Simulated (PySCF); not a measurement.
# Br2 (bromine): levels of theory compared

Wanted: a comparison of 4 runs (M06-2X/aug-cc-pVTZ, TPSS/aug-cc-pVTZ, r2SCAN/aug-cc-pVTZ, revPBE/aug-cc-pVTZ) of Br2 (bromine). The job is set up through a Python script.

The calculation is run with PySCF 2.14.0.

1 further run of the same task is left out (set aside as unsound or not needed). Runs told in other sessions of the task aren't counted.

**What is known from experiment.**

Measured properties of the free Br₂ molecule

All values concern gaseous Br₂, and all except those from [15] are compiled in reference works. The equilibrium bond length of the ground state, from molecular spectroscopy, is 228.10 pm [2]. The rotational constants are Bₑ = 0.082107 cm⁻¹ and B₀ = 0.081948 cm⁻¹ [6]. For ⁷⁹Br₂ the harmonic wavenumber ωₑ is 325.321 cm⁻¹ from molecular spectroscopy [2] and 325.26 ± 0.1 cm⁻¹ from resonance Raman scattering of the gas [7]. Another compiled harmonic value is 323.2 cm⁻¹ [8]. The isotopologue matters at this level, since ωₑ of ⁷⁹Br⁸¹Br lies about 2 cm⁻¹ below that of ⁷⁹Br₂.

The spectroscopic dissociation energy D₀ is 1.9707 eV [2]. Spin-orbit coupling stabilises the separated atoms more than the molecule and lowers this energy by roughly 0.3 eV, which is decisive for a calculation that omits it; zero-point motion takes off a further 0.02 eV. At 298 K the bond dissociation energy is given as 46.1 kcal/mol [1] and 193 kJ/mol [3], which agree after conversion.

The formation enthalpy of the gas is 30.91 kJ/mol at 298 K, relative to liquid bromine [4], and 10.922 ± 0.03 kcal/mol at 0 K [5], where the stable element is solid. Both therefore include the cohesion of a condensed phase.

The first ionisation potential is 10.52 eV [12], and the average dipole polarizability is 7.02 × 10⁻²⁴ cm³ [11].

Two Rydberg states were reached from the ground state by (2+1) REMPI in a supersonic jet in helium, at a rotational temperature of about 25 K. The v = 1 level of [²Π₁/₂]c 5d; 0g⁺ was excited at a two-photon energy of about 81405 cm⁻¹ [15]. For the v = 2 level of [²Π₃/₂]c 6d; 0g⁺ the one-photon energy was 40666.5 cm⁻¹ [15], and the transition takes two such photons. These are energies of single vibronic levels, not vertical excitation energies.

Two other bond lengths are 2.284 Å [10] and an average length of 2.286 Å [9]; the equilibrium length above is the one to compare with a calculated energy minimum.

The electron affinity is less certain. It is given as 2.6 eV [14] and 2.53 eV [13], the latter an older value that later measurements place slightly lower.

An absorption maximum of 483 nm is given for ⁷⁹Br₂ [7]. It belongs to the ³Π(0u⁺) component and is not the maximum of the visible band as a whole, which lies near 415 nm.

Sources

[1] a printed reference work, on bond dissociation energies of gaseous molecules
[2] a printed reference work, on vibration-rotation spectra and constants of diatomic molecules
[3] a printed reference work, on chemical bond energies of small molecules
[4] a printed reference work, on standard thermodynamic data and third law
[5] a printed reference work, on enthalpies of formation of small gas molecules
[6] a printed reference work, on rotational constants and moments of inertia of molecules
[7] a printed reference work, on resonance Raman spectroscopy of diatomic species
[8] a printed reference work, on vibrational spectra and constants of diatomic molecules
[9] a printed reference work, on bond lengths and bond energies of small molecules
[10] a printed reference work, on preparation and properties of halogen fluorides
[11] a printed reference work, on average electric dipole polarizabilities of molecules
[12] a printed reference work, on ionic radii, ionisation potentials and electron affinities
[13] a printed reference work, on electron affinities and ionization energies of molecules
[14] a printed reference work, on molecular dipole moments, polarizabilities and electron affinities
[15] "Predissociation Dynamics of Br2 in the [2Π1/2]c5d; 0g+ and [2Π3/2]c6d; 0g+ Rydberg States by Velocity Map Imaging Study" (2022, doi:10.1021/acsomega.2c02921)

This is context; the session makes no direct comparison.

### Step 1. The molecule

The species is Br2 (2 atoms), meant as a singlet with charge 0. As SMILES, `BrBr`. Geometry: relaxed at GFN2-xTB.

Bond lengths: Br1–Br2 2.282 Å.

### Step 2. A single-point energy at M06-2X/aug-cc-pVTZ (run 1)

Input file job.py:

```python
# BrBr
from pyscf import gto, dft

molecule = gto.M(
    atom='Br 0.973120 -0.325440 0.498590; Br -0.973120 0.325440 -0.498590',
    basis='aug-cc-pvtz',
    charge=0,
    verbose=4,
    spin=0,
    max_memory=1860,
)

myscf = dft.RKS(molecule, xc='m06-2x')
myscf.grids.level = 5
myscf.conv_tol = 1e-10
myscf.kernel()
if not myscf.converged:
    myscf = myscf.newton().run(myscf.mo_coeff, myscf.mo_occ)

e_tot = myscf.e_tot
print('E(%s) = %.9f' % ('M06-2X', e_tot))
```

On the command line:

```sh
$ OMP_NUM_THREADS=1 python job.py
```

What it wrote:

```text
PySCF version 2.14.0

[INPUT] num. atoms = 2
[INPUT] num. electrons = 70
[INPUT] charge = 0
[INPUT] spin (= nelec alpha-beta = 2S) = 0
[INPUT] symmetry False subgroup None
[INPUT] Mole.unit = angstrom
[INPUT] Symbol           X                Y                Z      unit          X                Y                Z       unit  Magmom
[INPUT]  1 Br     0.973120000000  -0.325440000000   0.498590000000 AA    1.838930286337  -0.614992469978   0.942198548447 Bohr   0.0
[INPUT]  2 Br    -0.973120000000   0.325440000000  -0.498590000000 AA   -1.838930286337   0.614992469978  -0.942198548447 Bohr   0.0

nuclear repulsion = 284.112839050434
number of shells = 28
number of NR pGTOs = 254
number of NR cGTOs = 118
basis = aug-cc-pvtz
ecp = {}

[... 50 lines left out ...]
converged SCF energy = -5148.47135561925
E(M06-2X) = -5148.471355619
```

Wall time 20 s (1 thread of Intel Xeon Platinum 8259CL at 2.50GHz (Skylake/Cascade Lake), shared host); peak memory 0.66 GiB.

### Step 3. A single-point energy at TPSS/aug-cc-pVTZ (run 2)

Input file job.py:

```python
# BrBr
from pyscf import gto, dft

mol = gto.M(
    atom='''
Br     1.838930    -0.614992     0.942199
Br    -1.838930     0.614992    -0.942199
''',
    charge=0,
    verbose=3,
    unit='bohr',
    basis='aug-cc-pvtz',
    max_memory=1860,
)

mf = dft.RKS(mol)
mf.xc = 'tpss'
mf.conv_tol = 1e-10
mf.grids.level = 5
mf.kernel()
if not mf.converged:
    mf = mf.newton().run(mf.mo_coeff, mf.mo_occ)

e_tot = mf.e_tot
print('Final energy', e_tot)
```

On the command line:

```sh
$ OMP_NUM_THREADS=1 python job.py
```

What it wrote:

```text
converged SCF energy = -5148.21463169535
Final energy -5148.214631695352
```

Wall time 20 s (1 thread of Intel Xeon Platinum 8259CL at 2.50GHz (Skylake/Cascade Lake), shared host); peak memory 0.66 GiB.

Run 3 isn't shown in full; the table further down has it.

### Step 4. A single-point energy at revPBE/aug-cc-pVTZ (run 4)

Input file calc.py:

```python
from pyscf import gto, dft

mol = gto.Mole()
mol.atom = 'Br 0.973120 -0.325440 0.498590; Br -0.973120 0.325440 -0.498590'
mol.charge = 0
mol.verbose = 4
mol.basis = 'aug-cc-pvtz'
mol.max_memory = 1860
mol.build()

ks = dft.RKS(mol, xc='revpbe')
ks.conv_tol = 1e-10
ks.grids.level = 5
ks.kernel()
if not ks.converged:
    ks = ks.newton().run(ks.mo_coeff, ks.mo_occ)

energy = ks.e_tot
print(f'total energy: {energy:.8f} hartree')
```

On the command line:

```sh
$ OMP_NUM_THREADS=1 python calc.py
```

What it wrote:

```text
PySCF version 2.14.0

[INPUT] num. atoms = 2
[INPUT] num. electrons = 70
[INPUT] charge = 0
[INPUT] spin (= nelec alpha-beta = 2S) = 0
[INPUT] symmetry False subgroup None
[INPUT] Mole.unit = angstrom
[INPUT] Symbol           X                Y                Z      unit          X                Y                Z       unit  Magmom
[INPUT]  1 Br     0.973120000000  -0.325440000000   0.498590000000 AA    1.838930286337  -0.614992469978   0.942198548447 Bohr   0.0
[INPUT]  2 Br    -0.973120000000   0.325440000000  -0.498590000000 AA   -1.838930286337   0.614992469978  -0.942198548447 Bohr   0.0

nuclear repulsion = 284.112839050434
number of shells = 28
number of NR pGTOs = 254
number of NR cGTOs = 118
basis = aug-cc-pvtz
ecp = {}

[... 51 lines left out ...]
converged SCF energy = -5147.95665792682
total energy: -5147.95665793 hartree
```

Run time: 15 s. Hardware: 1 thread of Intel Xeon Platinum 8259CL at 2.50GHz (Skylake/Cascade Lake), shared host; peak memory 0.62 GiB.

### Step 5. All runs side by side

```csv
run,level,energy (Eh),dipole moment (D),HOMO energy (eV),LUMO energy (eV),wall time
1,M06-2X/aug-cc-pVTZ,-5148.471356,0.00,-9.32,-2.60,20 s
2,TPSS/aug-cc-pVTZ,-5148.214632,0.00,-6.97,-4.41,20 s
3,r2SCAN/aug-cc-pVTZ,-5148.362709,0.00,-7.15,-4.42,19 s
4,revPBE/aug-cc-pVTZ,-5147.956658,0.00,-6.81,-4.40,15 s
```

### Step 6. Outcome

```
            quantity           value
 run 4: total energy  -5147.95666 Eh
run 4: dipole moment          0.00 D
  run 4: HOMO energy        -6.81 eV
  run 4: LUMO energy        -4.40 eV
run 4: HOMO–LUMO gap         2.41 eV
```

What this shows: The HOMO–LUMO gap runs from 2.41 eV (revPBE/aug-cc-pVTZ) to 6.72 eV (M06-2X/aug-cc-pVTZ). Totals of different functionals can't be ranked against each other. All runs together took 74 s, the longest 20 s.
